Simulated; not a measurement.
# KI: spectra, masses and deformation potentials

Aim: levels on a fine mesh, and what follows from them: optical spectra of independent particles, band edges or the Fermi surface. Runs: cell and atoms relaxed (PAW); reference run (PAW); unstrained (PAW); all lengths changed by -0.5 % (PAW); all lengths changed by +0.5 % (PAW); z strained by -0.5 %, x and y held (PAW); z strained by +0.5 %, x and y held (PAW); equal xy, yz and zx engineering shears of -0.5 % (PAW); equal xy, yz and zx engineering shears of +0.5 % (PAW); atom 1 moved by (0.010, 0.010, 0.010) Å (PAW); atom 1 moved by (-0.010, -0.010, -0.010) Å (PAW).

Program: an electronic-structure code. Level of theory: DFT LDA, frozen-core PAW, scalar-relativistic unless said. These are calculated values, not measurements.

**Measured values to compare with.**

A printed reference work, monograph reports, for a bulk crystal of KI: band gap 6.32 eV.

How close the calculation comes is told below.

### 1 The structure to begin with

The structure is cubic, space group Fm-3m (No. 225). The conventional cell has a = 7.066 Å, b = 7.066 Å, c = 7.066 Å, α = 90.00°, β = 90.00°, γ = 90.00°. Around K (site symmetry m-3m) lie 6 I at 3.53 Å. I (site symmetry m-3m) has 6 K at 3.53 Å as nearest neighbours.

Coordinates:

```xyz
2
Lattice="0.0000 3.5328 3.5328 3.5328 0.0000 3.5328 3.5328 3.5328 0.0000" Properties=species:S:1:pos:R:3 pbc="T T T"
K     0.0000    0.0000    0.0000
I     3.5328    3.5328    3.5328
```

Cartesian axes are those of the input's lattice vectors. The structure goes back to a database entry.

### 2 Cell and atoms relaxed, PAW

input.yaml reads:

```yaml
crystal:
  lattice:
    - [0.0, 3.532775, 3.532775]
    - [3.532775, 0.0, 3.532775]
    - [3.532775, 3.532775, 0.0]
  atoms:
    - { symbol: K, position: [0.0, 0.0, 0.0] }
    - { symbol: I, position: [0.5, 0.5, 0.5] }
kpoints:
  mp_grid: { grid: [10, 10, 10] }
scf:
  occupations: { method: fermi_dirac, width: 0.08 }
hamiltonian:
  xc: lda
  pseudopotentials: { kind: paw }
relax:
  f_tol: 0.002
  max_steps: 80
  cell: {}
output:
  forces: true
  stress: true
```

On the command line:

```sh
> dft run input.yaml --threads 1 --pin off --max-ram 3072MiB --backend cpu --events-out ev --progress --plain --runs-dir out
```

Standard output:

```text
Engine: dft
Pseudopotentials: kind: paw
Pseudopotential: K, paw, valence charge 9, recommended cutoff 420 eV (normal), K.paw
Pseudopotential: I, paw, valence charge 17, recommended cutoff 420 eV (normal), I.paw
Functional definition: SPW92
  exchange = slater_x
  correlation = pw_c
Crystal: 2 atoms, lattice volume = 88.182 Å³
Basis set: ecut = 420 eV, 1759 PW (Γ)
Bands: 17, of which v1, the nominal top of the filled ones, is band 13 counted from 1 (12 counted from 0)
Symmetry: 48 space group operations
Space group: Fm-3m (ITA 225), of the structure as read, at distance tolerance 4.5e-5 Å
k-points: 47 of 1000
Non-local potential: K, projectors of the file, l = 0: 3, l = 1: 2, l = 2: 2
Non-local potential: I, projectors of the file, l = 0: 2, l = 1: 2, l = 2: 2, l = 3: 2
PAW form: soft (Blöchl's): semilocal exchange-correlation on the pseudo side does not see the compensation charge
PAW frozen core: K, regenerated for the run's functional, and the local potential with it (the file was generated under x = pbe(κ = 0.804, μ = 0.2195149727645171), c = pbe(β = 0.06672455060314922))
PAW frozen core: I, regenerated for the run's functional, and the local potential with it (the file was generated under x = pbe(κ = 0.804, μ = 0.2195149727645171), c = pbe(β = 0.06672455060314922))
PAW one-centre angular grid: K, 110 points (default); XC on 64 Gauss nodes
PAW one-centre angular grid: I, 590 points (default); XC on 64 Gauss nodes
Initial density: superposition of atomic densities (neutral atoms: chi_scale 0, normalization atom), corrected by the library's trained network
Initial wavefunctions: pseudopotential atomic-orbital guess
Functional: x = slater, c = lda
SCF iter   1: F=—  HF=-8855.059122 eV  |F-HF|=—  |Δ(HF+E_count)|=         —  Δρ=4.33e-3  dr2=7.83e-3  ethr=1.77e-3  ⟨swp⟩=6.9  Hψ=4700  notcnv=0
preconditioner: auto → none  [insulator: Δε(μ)=3.589 eV  Ē_g=13.467 eV  σ=0.080 eV  W_gap=1.00  n_scr=14 (ndim 8)  ℏωp=14.8 eV  f_vac=0.139  D(μ)=0.00/eV (n_scr^D=0)  ε∞_Penn≈2.2]
SCF iter   2: F=—  HF=-8855.056490 eV  |F-HF|=—  |Δ(HF+E_count)|=   2.63e-3  Δρ=2.14e-3  dr2=1.52e-3  ethr=3.01e-5  ⟨swp⟩=2.0  Hψ=1440  notcnv=0
SCF iter   3: F=—  HF=-8855.056283 eV  |F-HF|=—  |Δ(HF+E_count)|=   2.07e-4  Δρ=2.84e-4  dr2=8.58e-5  ethr=5.84e-6  ⟨swp⟩=2.6  Hψ=1412  notcnv=0
SCF iter   4: F=—  HF=-8855.056242 eV  |F-HF|=—  |Δ(HF+E_count)|=   4.15e-5  Δρ=5.80e-5  dr2=6.54e-6  ethr=3.30e-7  ⟨swp⟩=2.0  Hψ=1410  notcnv=0
SCF iter   5: F=—  HF=-8855.056240 eV  |F-HF|=—  |Δ(HF+E_count)|=   1.88e-6  Δρ=1.51e-5  dr2=1.44e-7  ethr=2.52e-8  ⟨swp⟩=2.0  Hψ=987  notcnv=0
SCF iter   6: F=-8855.056240 eV  HF=-8855.056240 eV  |F-HF|=6.04e-10  |Δ(HF+E_count)|=   1.02e-7  Δρ=2.61e-6  dr2=2.59e-9  ethr=3.85e-10  ⟨swp⟩=4.9  Hψ=2720  notcnv=0
SCF 1 converged in 6 iterations: F = -8855.056240 eV  dr2 = 2.59e-9
relax step   1: F+E_penalty+E_count = -8855.05623999 eV  Δ(F+E_penalty+E_count) = +0.000e0 eV  max|allowed force component| = 3.560e-29 eV/Å  Δτ_max = 0.0000 Å  P = -1.314 GPa  Ω = 88.182 Å³  (6 SCF iters, dr2 threshold 1.00e-7 eV, accepted)
Crystal: 2 atoms, lattice volume = 84.448 Å³
Basis set: ecut = 420 eV, 1639 PW (Γ)
Initial density: handed on by an earlier stage of this run
Initial wavefunctions: those handed on with the density
iter 1 solved again at ethr=1.13e-5 eV; its pass at ethr=3.10e-3 eV (dr2=2.93e-3 eV) is discarded
SCF iter   1: F=—  HF=-8855.083771 eV  |F-HF|=—  |Δ(HF+E_count)|=         —  Δρ=1.17e-3  dr2=3.10e-3  ethr=1.13e-5  ⟨swp⟩=2.0  Hψ=5641  notcnv=0
preconditioner: auto → none  [insulator: Δε(μ)=3.663 eV  Ē_g=13.575 eV  σ=0.080 eV  W_gap=1.00  n_scr=14 (ndim 8)  ℏωp=15.1 eV  f_vac=0.105  D(μ)=0.00/eV (n_scr^D=0)  ε∞_Penn≈2.2]
SCF iter   2: F=—  HF=-8855.082393 eV  |F-HF|=—  |Δ(HF+E_count)|=   1.38e-3  Δρ=3.96e-4  dr2=1.44e-4  ethr=1.13e-5  ⟨swp⟩=2.0  Hψ=1217  notcnv=0
SCF iter   3: F=—  HF=-8855.082344 eV  |F-HF|=—  |Δ(HF+E_count)|=   4.86e-5  Δρ=1.64e-4  dr2=2.45e-5  ethr=5.52e-7  ⟨swp⟩=2.0  Hψ=1410  notcnv=0
SCF iter   4: F=—  HF=-8855.082340 eV  |F-HF|=—  |Δ(HF+E_count)|=   4.72e-6  Δρ=4.54e-5  dr2=2.29e-6  ethr=9.43e-8  ⟨swp⟩=1.3  Hψ=887  notcnv=0
SCF iter   5: F=-8855.082339 eV  HF=-8855.082339 eV  |F-HF|=2.21e-8  |Δ(HF+E_count)|=   6.03e-7  Δρ=8.41e-6  dr2=5.45e-8  ethr=7.69e-10  ⟨swp⟩=3.2  Hψ=3453  notcnv=0
SCF 2 converged in 5 iterations: F = -8855.082339 eV  dr2 = 5.45e-8
relax step   2: F+E_penalty+E_count = -8855.08233904 eV  Δ(F+E_penalty+E_count) = -2.610e-2 eV  max|allowed force component| = 1.952e-29 eV/Å  Δτ_max = 0.0000 Å  P = -0.873 GPa  Ω = 84.448 Å³  energy of the carried Pulay correction = +3.667e-4 eV  (5 SCF iters, dr2 threshold 2.00e-7 eV, accepted)
Crystal: 2 atoms, lattice volume = 77.919 Å³
Basis set: ecut = 420 eV, 1471 PW (Γ)
iter 1 solved again at ethr=3.35e-5 eV; its pass at ethr=3.10e-3 eV (dr2=8.71e-3 eV) is discarded
SCF iter   1: F=—  HF=-8855.101304 eV  |F-HF|=—  |Δ(HF+E_count)|=         —  Δρ=2.16e-3  dr2=9.16e-3  ethr=3.35e-5  ⟨swp⟩=2.0  Hψ=5659  notcnv=0
preconditioner: auto → none  [insulator: Δε(μ)=3.842 eV  Ē_g=13.718 eV  σ=0.080 eV  W_gap=1.00  n_scr=14 (ndim 8)  ℏωp=15.7 eV  f_vac=0.068  D(μ)=0.00/eV (n_scr^D=0)  ε∞_Penn≈2.3]
SCF iter   2: F=—  HF=-8855.097186 eV  |F-HF|=—  |Δ(HF+E_count)|=   4.12e-3  Δρ=7.13e-4  dr2=4.01e-4  ethr=3.35e-5  ⟨swp⟩=2.2  Hψ=1323  notcnv=0
SCF iter   3: F=—  HF=-8855.097062 eV  |F-HF|=—  |Δ(HF+E_count)|=   1.24e-4  Δρ=3.07e-4  dr2=7.11e-5  ethr=1.54e-6  ⟨swp⟩=2.1  Hψ=1386  notcnv=0
SCF iter   4: F=—  HF=-8855.097051 eV  |F-HF|=—  |Δ(HF+E_count)|=   1.08e-5  Δρ=7.99e-5  dr2=6.29e-6  ethr=2.74e-7  ⟨swp⟩=1.0  Hψ=815  notcnv=0
SCF iter   5: F=-8855.097049 eV  HF=-8855.097049 eV  |F-HF|=3.73e-8  |Δ(HF+E_count)|=   1.61e-6  Δρ=1.40e-5  dr2=1.35e-7  ethr=7.69e-10  ⟨swp⟩=3.7  Hψ=3454  notcnv=0
SCF 3 converged in 5 iterations: F = -8855.097049 eV  dr2 = 1.35e-7
relax step   3: F+E_penalty+E_count = -8855.09704919 eV  Δ(F+E_penalty+E_count) = -1.471e-2 eV  max|allowed force component| = 1.027e-28 eV/Å  Δτ_max = 0.0000 Å  P = +0.279 GPa  Ω = 77.919 Å³  energy of the carried Pulay correction = +1.048e-3 eV  (5 SCF iters, dr2 threshold 2.00e-7 eV, accepted)
Crystal: 2 atoms, lattice volume = 79.407 Å³
iter 1 solved again at ethr=1.83e-6 eV; its pass at ethr=3.10e-3 eV (dr2=4.75e-4 eV) is discarded
SCF iter   1: F=—  HF=-8855.098238 eV  |F-HF|=—  |Δ(HF+E_count)|=         —  Δρ=5.09e-4  dr2=5.17e-4  ethr=1.83e-6  ⟨swp⟩=2.0  Hψ=5548  notcnv=0
preconditioner: auto → none  [insulator: Δε(μ)=3.880 eV  Ē_g=13.666 eV  σ=0.080 eV  W_gap=1.00  n_scr=14 (ndim 8)  ℏωp=15.6 eV  f_vac=0.085  D(μ)=0.00/eV (n_scr^D=0)  ε∞_Penn≈2.3]
SCF iter   2: F=—  HF=-8855.098004 eV  |F-HF|=—  |Δ(HF+E_count)|=   2.34e-4  Δρ=1.65e-4  dr2=2.24e-5  ethr=1.83e-6  ⟨swp⟩=2.0  Hψ=1130  notcnv=0
SCF iter   3: F=—  HF=-8855.097997 eV  |F-HF|=—  |Δ(HF+E_count)|=   7.31e-6  Δρ=7.06e-5  dr2=3.94e-6  ethr=8.61e-8  ⟨swp⟩=2.1  Hψ=1379  notcnv=0
SCF iter   4: F=—  HF=-8855.097996 eV  |F-HF|=—  |Δ(HF+E_count)|=   7.20e-7  Δρ=1.97e-5  dr2=4.01e-7  ethr=1.51e-8  ⟨swp⟩=1.1  Hψ=815  notcnv=0
SCF iter   5: F=-8855.097996 eV  HF=-8855.097996 eV  |F-HF|=4.25e-9  |Δ(HF+E_count)|=   1.09e-7  Δρ=3.66e-6  dr2=1.06e-8  ethr=7.50e-10  ⟨swp⟩=4.4  Hψ=2622  notcnv=0
SCF 4 converged in 5 iterations: F = -8855.097996 eV  dr2 = 1.06e-8
relax step   4: F+E_penalty+E_count = -8855.09799623 eV  Δ(F+E_penalty+E_count) = -9.470e-4 eV  max|allowed force component| = 2.268e-29 eV/Å  Δτ_max = 0.0000 Å  P = -0.035 GPa  Ω = 79.407 Å³  energy of the carried Pulay correction = +8.878e-4 eV  (5 SCF iters, dr2 threshold 1.95e-7 eV, accepted)
Initial wavefunctions: pseudopotential atomic-orbital guess (no wavefunctions were taken with the density)
iter 1 solved again at ethr=4.33e-7 eV; its pass at ethr=3.10e-3 eV (dr2=1.13e-4 eV) is discarded
SCF iter   1: F=—  HF=-8855.097152 eV  |F-HF|=—  |Δ(HF+E_count)|=         —  Δρ=7.73e-5  dr2=6.87e-7  ethr=4.33e-7  ⟨swp⟩=3.0  Hψ=6736  notcnv=0
preconditioner: auto → none  [insulator: Δε(μ)=3.863 eV  Ē_g=13.670 eV  σ=0.080 eV  W_gap=1.00  n_scr=14 (ndim 8)  ℏωp=15.6 eV  f_vac=0.081  D(μ)=0.00/eV (n_scr^D=0)  ε∞_Penn≈2.3]
SCF iter   2: F=—  HF=-8855.097152 eV  |F-HF|=—  |Δ(HF+E_count)|=   3.03e-7  Δρ=3.57e-5  dr2=1.52e-7  ethr=2.64e-9  ⟨swp⟩=2.1  Hψ=1367  notcnv=0
SCF iter   3: F=—  HF=-8855.097152 eV  |F-HF|=—  |Δ(HF+E_count)|=   3.14e-8  Δρ=5.21e-6  dr2=1.45e-8  ethr=5.83e-10  ⟨swp⟩=2.6  Hψ=1229  notcnv=0
SCF iter   4: F=—  HF=-8855.097152 eV  |F-HF|=—  |Δ(HF+E_count)|=   4.05e-9  Δρ=1.61e-6  dr2=4.54e-10  ethr=5.59e-11  ⟨swp⟩=2.3  Hψ=1407  notcnv=0
SCF iter   5: F=-8855.097152 eV  HF=-8855.097152 eV  |F-HF|=3.64e-12  |Δ(HF+E_count)|=  1.66e-10  Δρ=1.25e-7  dr2=5.48e-12  ethr=1.00e-12  ⟨swp⟩=4.6  Hψ=4077  notcnv=0
SCF 5 converged in 5 iterations: F = -8855.097152 eV  dr2 = 5.48e-12
relax step   5: F+E_penalty+E_count = -8855.09715181 eV  Δ(F+E_penalty+E_count) = +8.444e-4 eV  max|allowed force component| = 2.187e-29 eV/Å  Δτ_max = 0.0000 Å  P = -0.038 GPa  Ω = 79.407 Å³  stress off target by 3.85e-2 GPa  SCF on the basis re-selected at this cell (its energy is not comparable with the rows above)  (5 SCF iters)
basis re-selected at this cell: Δ(F+E_penalty+E_count) = +8.444e-4 eV, ΔP = -0.003 GPa vs the last step (what re-selecting the basis moved, of the pressure what is left beyond the Pulay correction that the steps carried, after the strain that the cell walked since its last selection, with what the two solves' SCF thresholds leave and, on support functions, any second-order correction that the steps lacked; it is no measure of the basis error at this ecutwfc). This SCF's stress stands 3.85e-2 GPa from its target on what of the cell is left free (relax.cell.stress_tol is 5.00e-2 GPa) and its largest allowed force component is 2.19e-29 eV/Å (relax.f_tol is 2.00e-3 eV/Å): within both
SCF converged after 5 iterations
Free energy (F): -8855.097152 eV
Harris-Foulkes:  -8855.097152 eV  (|F-HF|=3.64e-12)
Internal energy: -8855.097152 eV  (E = F + TS)
E sigma→0 (E₀):  -8855.097152 eV
Fermi energy:    4.954097 eV
--- Per-component energies (eV) ---
  E_band       = -505.319636
  E_kinetic    = 444.292762
  E_local      = -2713.761425  (includes V_loc(G=0)·N_el)
  E_nonlocal   = -69.615179
  E_hartree    = 1289.099206
  E_xc         = -260.704367
  E_vxc        = -292.777485  (∫ρ·V_xc dr)
  E_paw        = -5403.469158  (= ΣΔE_a)
  E_vpaw       = -451.656922  (= ΣTr[D̂ρ^β])
  E_aug_tail   = 0.000069  (compensation charges beyond the density's cutoff)
  E_ewald      = -2141.977775
  E_core_change = 1.038715  (= ΣΔE_core)
  E_smearing   = -0.000000  (= −TS)
  E_closure    = 0.000000  (closes the sum)
  Σ components = -8855.097152   (vs F -8855.097152, Δ=0.00e0)
--- Forces (eV/Å), atoms counted from 1 ---
  atom   1  K     -0.00000000     0.00000000    -0.00000000
  atom   2  I      0.00000000    -0.00000000    -0.00000000
  max |Σ_I F_I| component: 4.46e-29 eV/Å
--- Stress (GPa, compression-positive) ---
       -0.038467      -0.000000      -0.000000
       -0.000000      -0.038467      -0.000000
       -0.000000      -0.000000      -0.038467
  P = ⅓ Tr σ = -0.0385 GPa (-0.385 kbar)
--- Relaxed structure (4 steps of the walk, 4 accepted, 1 SCFs on fresh bases) ---
  F+E_penalty+E_count = -8855.09715181 eV   max|allowed force component| = 2.187e-29 eV/Å   (the final SCF, on the basis selected at the relaxed cell)
  cell:  # Å, volume = 79.4067 Å³
    - [2.4967322961188387e-33, 3.411476162711997, 3.411476162711997]
    - [3.411476162711997, -3.566760423026913e-34, 3.411476162711997]
    - [3.411476162711997, 3.411476162711997, 1.2738430082238975e-33]
  atoms:
    - { symbol: K, position: [1.4196892150395503e-36, -5.6787568577534715e-36, -1.703627057976393e-36] }
    - { symbol: I, position: [0.5, 0.5, 0.5] }
```

Run time: 16 s. Hardware: 1 thread of Arm Neoverse V1, shared host; peak memory 0.36 GiB.

The steps of the relaxation:

```
step  energy from step 1 (eV/cell)  largest force component (eV/Å)  pressure (GPa)  volume (Å³)
   1                        0.0000                          0.0000           -1.31        88.18
   2                       -0.0261                          0.0000           -0.87        84.45
   3                       -0.0408                          0.0000            0.28        77.92
   4                       -0.0418                          0.0000           -0.04        79.41
   5                       -0.0409                          0.0000           -0.04        79.41
```

Step 1 is the start. Step 5 repeats the geometry before on a plane-wave basis chosen anew for that cell, so the energy can jump there without any move; the table keeps such jumps.

| input's cell | before | after | change |
| --- | --- | --- | --- |
| a (Å) | 4.996 | 4.825 | -3.4 % |
| b (Å) | 4.996 | 4.825 | -3.4 % |
| c (Å) | 4.996 | 4.825 | -3.4 % |
| volume (Å³/atom) | 44.09 | 39.70 | -10.0 % |

(Part 1 of 3 ends here.)
